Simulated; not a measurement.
# ZnS (P6_3mc): projected density of states in Python

Aim: a projected density of states, for ZnS (P6_3mc), run from a script.

Computed with an electronic-structure code through its Python package. Level of theory: DFT PBE, plane waves, PAW.

**Experimental background.**

A printed reference work, monograph reports, for a bulk crystal of ZnS at 4 K: band gap 3.911 eV (direct).

The runs below are set against these values where they give the same quantity.

## 1. The system

The structure is hexagonal, space group P6_3mc (No. 186). Conventional cell: a = 3.811 Å, b = 3.811 Å, c = 6.234 Å, α = 90.00°, β = 90.00°, γ = 120.00°. Around Zn (site symmetry 3m) lie 4 S at 2.31 to 2.40 Å. S (site symmetry 3m) is surrounded by 4 Zn at 2.31 to 2.40 Å.

No structure file is read: the coordinates are typed or built in the script.

## 2. The script

Input file zns_pdos.py:

```python
import warnings

import dft as az
import matplotlib.pyplot as plt
import numpy as np

SCF_TOL = 1e-08
FILLING = 'fixed'
FUNCTIONAL = 'pbe'
CUTOFF = 450
KGRID = (6, 6, 3)
N_EMPTY = 14

warnings.simplefilter('ignore', az.DeckWarning)

lattice = az.Lattice.of(
    (3.811, 0.0, 0.0),
    (-1.9055, 3.30042, 0.0),
    (0.0, 0.0, 6.234),
)
sites = [
    ('Zn', (1 / 3, 2 / 3, 0.0)),
    ('Zn', (2 / 3, 1 / 3, 0.5)),
    ('S', (1 / 3, 2 / 3, 0.385)),
    ('S', (2 / 3, 1 / 3, 0.885)),
]
system = az.Crystal(lattice=lattice)
for symbol, position in sites:
    system = system.atom(symbol, position)

setup = (
    system.calculation()
    .scf(tolerance=SCF_TOL)
    .occupations(FILLING)
    .functional(FUNCTIONAL)
    .basis(CUTOFF)
    .kpoints(*KGRID)
    .scf(extra_bands=N_EMPTY)
    .density_of_states(projected=True, energy_step=0.05)
)
out = setup.run(threads=1)
summary = out.report

dos = out.density_of_states()
energy = np.asarray(dos.energies_ev) - dos.fermi_ev
curves = {}
for site in out.projected_density_of_states().sites:
    for shell in site.shells:
        weight = sum(np.sum(curve.g_bin_mean_per_ev, axis=0) for curve in shell.curves)
        name = f'{site.species} {shell.label}'
        curves[name] = curves.get(name, 0) + weight

window = (energy > -6) & (energy < 4)
fig, ax = plt.subplots(figsize=(5.5, 3.5))
for name, g in curves.items():
    if g[window].max() > 0.05:
        ax.plot(energy[window], g[window], label=name, lw=1)
        print(f'{name:8s} peak {g[window].max():7.3f} states/eV at {energy[window][g[window].argmax()]:6.2f} eV')
ax.set(xlabel='E - E_F (eV)', ylabel='states/eV')
ax.legend(fontsize=7)
fig.tight_layout()
fig.savefig('pdos.png', dpi=100)
```

## 3. Running it

Started as:

```sh
> python zns_pdos.py
```

Standard output:

```text
Zn 4S    peak   1.492 states/eV at  -4.75 eV
Zn 3D    peak  54.909 states/eV at  -5.85 eV
S 3S     peak   0.376 states/eV at  -5.60 eV
S 3P     peak   5.272 states/eV at  -1.15 eV
```

It took 4.5 s on 1 thread of Arm Neoverse V2, shared host; peak memory 0.4 GiB.

## 4. The run's own record

The report of the run holds:

```csv
item,value
SCF cycles in all,7
k-points solved,14
plane waves,1737
bands,32
valence electrons,36
free energy (eV),-8445.41868
Fermi level (eV),5.867
"lowest empty less highest filled level on the mesh, by band count (eV)",2.248
```

## 5. The density of states that the run wrote

From dos.tsv among the run's results, states per cell in windows of 2 eV from the Fermi level (on a coarse mesh the curve is spiky, and it ends where the bands solved end):

```csv
from,to,states
-10,-8,0.00
-8,-6,10.80
-6,-4,11.71
-4,-2,3.90
-2,0,5.59
0,2,0.00
2,4,0.90
4,6,5.21
6,8,5.10
```

## 6. What came out

```
       quantity                               value
    free energy  -8445.4187 eV (-2111.3547 eV/atom)
gap on the mesh                             2.25 eV
```

**Reading.** On the mesh the gap is 2.25 eV; the true edges may lie between its points. Against the measured gap of ZnS, 3.911 eV (direct; 4 K; a printed reference work, monograph), the calculated 2.25 eV is off by -42.5 %. Semilocal functionals underestimate gaps, which is the main cause of such a shortfall; excitons and temperature, left out, lower measured gaps and so can't explain it. Reading the output:
- Along an axis with an odd division the mesh misses the point at one half; a gap read on a finite mesh is an upper bound on this functional's gap.
- The crystal has a gap of about 2.25 eV on the mesh; bins of finite width blur the band edges.
- Curves are summed over the cell's atoms. Only shells that the potentials hold have channels, so projections don't add up to the total, least of all where a shell is missing (p of most metals); heights and places of peaks move with the mesh.
- The density of states is complete only as far up as bands were computed.
